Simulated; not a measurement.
**C4H4O (SMILES c1ccoc1): a chain of runs**

We compute a series of 18 runs (HF/STO-3G, UHF/STO-3G, HF/3-21G, UHF/3-21G, HF/6-31G*, UHF/6-31G*, B3LYP/6-31G*, PBE/def2-SVP, and more) of C4H4O. 

Program for the calculation: unnamed code.

**Experimental background.**

Furan is a planar aromatic ring of four carbon atoms and one oxygen, with C₂ᵥ symmetry. The atoms are numbered from oxygen, so that C2 and C5 are the α carbons and C3 and C4 the β carbons.

A compiled substitution structure from microwave spectroscopy has C–O bonds of 1.362 Å, C2–C3 bonds of 1.361 Å, a C3–C4 bond of 1.431 Å and a C–O–C angle of 106.6° [6]. Substitution lengths contain residual vibrational effects and can differ from equilibrium ones by a few thousandths of an ångström. The C3–C4 bond is clearly the longest in the ring, but the 0.001 Å between C–O and C2–C3 does not settle their order at equilibrium. The electric dipole moment is given in a reference work as 0.66 D [5].

The first ionisation energy is listed in reference works as 8.88 eV [2] and 8.883 eV [3], which are the same to within rounding. A compiled O 1s binding energy from X-ray photoelectron spectroscopy is 539.4 ± 0.2 eV [4].

At the carbon K-edge, the static X-ray absorption spectrum of un-pumped furan gas, taken in transmission with an attosecond high-harmonic source, has a double peak at about 285.6 and 286.5 eV [7]. The two peaks are assigned to C 1s → π* transitions of the two inequivalent kinds of carbon [7]. They are excitation energies, to be compared with core-excited states and not with C 1s ionisation energies. Their separation is about 0.9 eV.

Positrons bind to the molecule with an energy of 52 ± 5 meV, derived from the shift of the C–H stretch resonance in the energy-resolved annihilation spectrum of the gas [1].

Sources

[1] "Positron annihilation and binding in aromatic and other ring molecules" (2023, arXiv:2312.02779)
[2] a printed reference work, on atmospheric pressure photoionization in mass spectrometry
[3] a printed reference work, on ionisation energies and formation enthalpies of molecules
[4] a printed reference work, on core-level binding energies of small gas molecules
[5] a printed reference work, on electric dipole moments of carbon-containing molecules
[6] a printed reference work, on microwave structures of aromatic five-membered ring molecules
[7] "Non-Adiabatic Electronic and Vibrational Ring-Opening Dynamics resolved with Attosecond Core-Level Spectroscopy" (2022, arXiv:2209.04330)

The runs below aren't set against these values.

### 1 The structure to begin with

C4H4O: 9 atoms, total charge 0, spin state singlet. As SMILES, `c1ccoc1`. The shape is that of a PBE0-D4/def2-TZVP optimisation. The run starts from this shape.

Bond lengths: C1–C2 1.427 Å, C2–C3 1.353 Å, C3–O4 1.351 Å, C1–C5 1.353 Å, O4–C5 1.351 Å, C1–H6 1.078 Å, C2–H7 1.078 Å, C3–H8 1.077 Å, C5–H9 1.077 Å. Some angles: C1–C2–C3 106.0°, C2–C1–C5 106.0°, C2–C3–O4 110.5°, C3–O4–C5 107.0°, C1–C5–O4 110.5°, C1–C2–H7 127.6°, C3–C2–H7 126.5°, C2–C1–H6 127.6°, C5–C1–H6 126.5°, C2–C3–H8 133.4°.

### 2 A structure relaxation at HF/STO-3G (run 1)

run.yaml

```yaml
crystal:
  periodic: [false, false, false]
  atoms:
    - symbol: C
      position_ang: [0.281100, 0.977400, -0.084000]
    - symbol: C
      position_ang: [0.817600, -0.248800, -0.579600]
    - symbol: C
      position_ang: [-0.000500, -1.224800, -0.122600]
    - symbol: O
      position_ang: [-1.001000, -0.697400, 0.616400]
    - symbol: C
      position_ang: [-0.817300, 0.641100, 0.630900]
    - symbol: H
      position_ang: [0.663600, 1.973100, -0.240900]
    - symbol: H
      position_ang: [1.694300, -0.382300, -1.192800]
    - symbol: H
      position_ang: [-0.006600, -2.296600, -0.230700]
    - symbol: H
      position_ang: [-1.542600, 1.212000, 1.186300]
basis:
  gaussian: {orbitals: STO-3G}
hamiltonian: {xc: hf}
relax: {f_tol: 0.002}
output: {orbitals: {seedname: orbitals}}
```

Command:

```sh
dft run run.yaml --threads 1 --pin off --max-ram 3480MiB --events-out events.jsonl --progress --plain --runs-dir runs
```

Output:

```text
Warning: RAYON_NUM_THREADS=1 ignored (pool sized by the plan → 1); use --threads N
The last accepted step is kept in runs//last_step.txt (removed where the run ends without a failure and the disk answers)
[... 56 lines left out ...]
Total energy: -6143.00450007 eV, -225.7512514997 hartree
[... 9 lines left out ...]
Dipole moment:     0.081461     0.055781    -0.049817 e Å
```

Run time: 6.9 s. Hardware: 1 thread of AMD EPYC 7R43 (Zen 3), shared host; peak memory 0.1 GiB.

Step by step:

```csv
step,energy from the first frame kept (eV),largest force (eV/Å)
1,0.0000,1.4952
2,-0.0372,0.6409
3,-0.0449,0.0615
4,-0.0443,0.1187
5,-0.0451,0.0069
6,-0.0451,0.0039
7,-0.0452,0.0012
```

After the run. Bond lengths: C1–C2 1.444 Å, C2–C3 1.340 Å, C3–O4 1.376 Å, C1–C5 1.340 Å, O4–C5 1.376 Å, C1–H6 1.077 Å, C2–H7 1.077 Å, C3–H8 1.082 Å, C5–H9 1.082 Å. Some angles: C1–C2–C3 106.1°, C2–C1–C5 106.1°, C2–C3–O4 111.1°, C3–O4–C5 105.4°, C1–C5–O4 111.1°, C1–C2–H7 126.7°, C3–C2–H7 127.2°, C2–C1–H6 126.7°, C5–C1–H6 127.2°, C2–C3–H8 132.3°.

### 3 Vibrational wavenumbers at HF/STO-3G (run 2)

job.yaml

```yaml
crystal:
  periodic: [false, false, false]
  atoms:
    - {symbol: C, position_ang: [0.269864, 0.979341, -0.076359]}
    - {symbol: C, position_ang: [0.813044, -0.261588, -0.577628]}
    - {symbol: C, position_ang: [0.005048, -1.230655, -0.127094]}
    - {symbol: O, position_ang: [-1.020345, -0.710570, 0.628120]}
    - {symbol: C, position_ang: [-0.818187, 0.650083, 0.632630]}
    - {symbol: H, position_ang: [0.663942, 1.968301, -0.241964]}
    - {symbol: H, position_ang: [1.691484, -0.379184, -1.190227]}
    - {symbol: H, position_ang: [0.018658, -2.305627, -0.249090]}
    - {symbol: H, position_ang: [-1.534908, 1.243599, 1.184611]}
basis:
  gaussian:
    orbitals: STO-3G
total_charge: 0
magnetization:
  spin_polarized: false
hamiltonian:
  xc: hf
phonons:
  temperatures: {t_min: 298.15, t_max: 298.15, t_step: 1}
```

Command:

```sh
dft run job.yaml --threads 1 --pin off --max-ram 3480MiB --events-out events.jsonl --progress --plain --runs-dir runs
```

Output:

```text
Warning: RAYON_NUM_THREADS=1 ignored (pool sized by the plan → 1); use --threads N
[... 107 lines left out ...]
Total energy: -6143.00449327 eV, -225.7512512498 hartree
[... 9 lines left out ...]
Dipole moment:     0.081461     0.055781    -0.049817 e Å
Vibrations: 657.84 699.14 906.73 922.95 995.67 1009.24 1076.92 1095.47 1165.73 1209.87 1254.44 1333.78 1412.76 1543.73 1658.72 1791.13 1921.28 3742.41 3755.30 3783.37 3798.16 cm⁻¹, zero-point energy 2.215265 eV
```

Run time: 13 s. Hardware: 1 thread of AMD EPYC 7R43 (Zen 3), shared host; peak memory 0.088 GiB.

Runs 3 to 12 aren't shown in full; the table further down has their settings and results.

### 4 A structure relaxation at B3LYP/6-31G(d) (Cartesian functions) (run 13)

run.yaml

```yaml
crystal:
  periodic: [false, false, false]
  atoms:
    - {symbol: C, position_ang: [0.281100, 0.977400, -0.084000]}
    - {symbol: C, position_ang: [0.817600, -0.248800, -0.579600]}
    - {symbol: C, position_ang: [-0.000500, -1.224800, -0.122600]}
    - {symbol: O, position_ang: [-1.001000, -0.697400, 0.616400]}
    - {symbol: C, position_ang: [-0.817300, 0.641100, 0.630900]}
    - {symbol: H, position_ang: [0.663600, 1.973100, -0.240900]}
    - {symbol: H, position_ang: [1.694300, -0.382300, -1.192800]}
    - {symbol: H, position_ang: [-0.006600, -2.296600, -0.230700]}
    - {symbol: H, position_ang: [-1.542600, 1.212000, 1.186300]}
basis:
  gaussian:
    orbitals: "6-31G*"
hamiltonian:
  xc: {name: B3LYP}
relax:
  f_tol: 0.002
output: {orbitals: {seedname: orbitals}}
```

Command:

```sh
dft run run.yaml --threads 1 --pin off --max-ram 3480MiB --events-out events.jsonl --progress --plain --runs-dir runs
```

Output, cut to the lines that bear on the results:

```text
Warning: RAYON_NUM_THREADS=1 ignored (pool sized by the plan → 1); use --threads N
[... 1 set-up line as earlier in the session ...]
[... 65 lines left out ...]
Total energy: -6259.17899706 eV, -230.0205855179 hartree
[... 9 lines left out ...]
Dipole moment:     0.096997     0.066419    -0.059319 e Å
```

It took 32 s on 1 thread of AMD EPYC 7R43 (Zen 3), shared host; peak memory 0.17 GiB.

Step by step:

```csv
step,energy from the first frame kept (eV),largest force (eV/Å)
1,0.0000,0.6860
2,-0.0116,0.3002
3,-0.0134,0.0580
4,-0.0134,0.0554
5,-0.0134,0.0323
6,-0.0135,0.0090
7,-0.0135,0.0024
8,-0.0135,0.0009
```

After the run. Bond lengths: C1–C2 1.436 Å, C2–C3 1.361 Å, C3–O4 1.364 Å, C1–C5 1.361 Å, O4–C5 1.364 Å, C1–H6 1.081 Å, C2–H7 1.081 Å, C3–H8 1.079 Å, C5–H9 1.079 Å. Some angles: C1–C2–C3 106.1°, C2–C1–C5 106.1°, C2–C3–O4 110.5°, C3–O4–C5 106.8°, C1–C5–O4 110.5°, C1–C2–H7 127.4°, C3–C2–H7 126.6°, C2–C1–H6 127.4°, C5–C1–H6 126.6°, C2–C3–H8 133.8°.

Runs 14 to 17 aren't shown in full; the table further down has their settings and results.

### 5 The harmonic vibrations at MP2/6-31G(d) (Cartesian functions) (run 18)

molecule.yaml

```yaml
crystal:
  periodic: [false, false, false]
  atoms:
    - symbol: C
      position_ang: [0.286847, 0.981830, -0.087671]
    - symbol: C
      position_ang: [0.823850, -0.245048, -0.583308]
    - symbol: C
      position_ang: [0.001306, -1.234659, -0.124948]
    - symbol: O
      position_ang: [-1.012353, -0.705106, 0.623254]
    - symbol: C
      position_ang: [-0.822912, 0.648297, 0.635651]
    - symbol: H
      position_ang: [0.671329, 1.979912, -0.245729]
    - symbol: H
      position_ang: [1.703244, -0.377689, -1.198166]
    - symbol: H
      position_ang: [-0.009969, -2.309155, -0.229865]
    - symbol: H
      position_ang: [-1.552742, 1.215319, 1.193781]
basis:
  gaussian:
    orbitals: "6-31G*"
correlation:
  method: mp2
phonons:
  temperatures: {t_min: 298.15, t_max: 298.15, t_step: 1}
```

Command:

```sh
dft run molecule.yaml --threads 1 --pin off --max-ram 3480MiB --events-out events.jsonl --progress --plain --runs-dir runs
```

Output:

```text
Warning: RAYON_NUM_THREADS=1 ignored (pool sized by the plan → 1); use --threads N
[... 26 lines left out ...]
5 core orbitals not correlated: weight in the atoms' cores, before any rotation towards them, 1.000 or more for the frozen orbitals, at most 0.000 for the correlated occupied ones
[... 130 lines left out ...]
5 core orbitals not correlated: weight in the atoms' cores, before any rotation towards them, 1.000 or more for the frozen orbitals, at most 0.000 for the correlated occupied ones
[... 129 lines left out ...]
5 core orbitals not correlated: weight in the atoms' cores, before any rotation towards them, 1.000 or more for the frozen orbitals, at most 0.000 for the correlated occupied ones
[... 129 lines left out ...]
Dipole moment:     0.103358     0.070777    -0.063213 e Å
[... 1 line left out ...]
Checks for a lower state left out: cluster_reference
```

It took 3.1 min on 1 thread of AMD EPYC 7R43 (Zen 3), shared host; peak memory 0.18 GiB.

### 6 The series

```csv
run,level,task,walk f tol,partner,energy (Eh),dipole moment (D),wall time
1,HF/STO-3G,optimise,0.002,base,-225.751251,0.53,6.9 s
2,HF/STO-3G,frequencies,–,base,-225.751251,0.53,13 s
3,UHF/STO-3G,energy,–,cation,-225.514576,–,1.2 s
4,UHF/STO-3G,optimise,–,cation,-225.538091,–,11 s
5,HF/3-21G,optimise,0.002,base,-227.350063,1.10,8.1 s
6,HF/3-21G,frequencies,–,base,-227.350064,1.10,22 s
7,UHF/3-21G,energy,–,cation,-227.054393,–,1.4 s
8,UHF/3-21G,optimise,–,cation,-227.066504,–,8.7 s
9,HF/6-31G* (Cartesian functions),optimise,0.002,base,-228.625213,0.77,15 s
10,HF/6-31G* (Cartesian functions),frequencies,–,base,-228.625213,0.77,44 s
11,UHF/6-31G* (Cartesian functions),energy,–,cation,-228.347443,–,2.3 s
12,UHF/6-31G* (Cartesian functions),optimise,–,cation,-228.358897,–,20 s
13,B3LYP/6-31G* (Cartesian functions),optimise,0.002,base,-230.020586,0.63,32 s
14,B3LYP/6-31G* (Cartesian functions),frequencies,–,base,-230.020586,0.63,2.6 min
15,PBE/def2-SVP,optimise,0.002,base,-229.581516,0.47,19 s
16,PBE/def2-SVP,frequencies,–,base,-229.581516,0.47,96 s
17,MP2/6-31G* (Cartesian functions),optimise,0.002,base,-229.310330,0.67,26 s
18,MP2/6-31G* (Cartesian functions),frequencies,–,base,-229.310330,0.67,3.1 min
```

### 7 Summary of results

| quantity | value |
| --- | --- |
| run 18, MP2/6-31G*: total energy | -229.31033 Eh |
| run 18, MP2/6-31G*: dipole moment (correlated density) | 0.67 D |
| run 18, MP2/6-31G*: correlation energy (5 core orbitals frozen) | -688.2 mEh |
| run 18, MP2/6-31G*: largest force on an atom | 0.002 eV/Å |
| run 18, MP2/6-31G*: lowest harmonic wavenumber | 571 cm⁻¹ |
| run 18, MP2/6-31G*: highest harmonic wavenumber | 3344 cm⁻¹ |
| run 18, MP2/6-31G*: zero-point energy | 184.8 kJ/mol |
| vertical ionisation energy (to the doublet cation), HF/STO-3G | 6.440 eV |
| vertical ionisation energy (to the doublet cation), HF/3-21G | 8.046 eV |
| vertical ionisation energy (to the doublet cation), HF/6-31G* | 7.558 eV |
| adiabatic ionisation energy (to the doublet cation, no zero-point term), HF/STO-3G | 5.800 eV |
| adiabatic ionisation energy (to the doublet cation, no zero-point term), HF/3-21G | 7.716 eV |
| adiabatic ionisation energy (to the doublet cation, no zero-point term), HF/6-31G* | 7.247 eV |

At HF/STO-3G: removing an electron at fixed nuclei costs 6.44 eV (621 kJ/mol). In a minimal basis such a difference can be off by several eV, whatever the method. At HF/3-21G: removing an electron at fixed nuclei costs 8.05 eV (776 kJ/mol). At HF/6-31G*: the vertical ionisation energy comes to 7.56 eV (729 kJ/mol). At HF/STO-3G: the adiabatic ionisation energy (to the doublet cation, no zero-point term) is 5.80 eV (560 kJ/mol). Its partner is spin-contaminated (⟨S²⟩ = 0.94 against 0.75), so the difference is in doubt. Totals of different functionals can't be ranked against each other. In runs 17, 18 the log says that unrestricted orbitals would lower the reference, so the values rest on an unstable closed-shell determinant (other closed-shell runs at this shape may share the fault). In runs 1, 2, 3, 4 the basis is minimal, so the values are rough. Spin contamination of the reference: run 4 ⟨S²⟩ = 0.94. All runs together took 11 min, the longest 3.1 min.
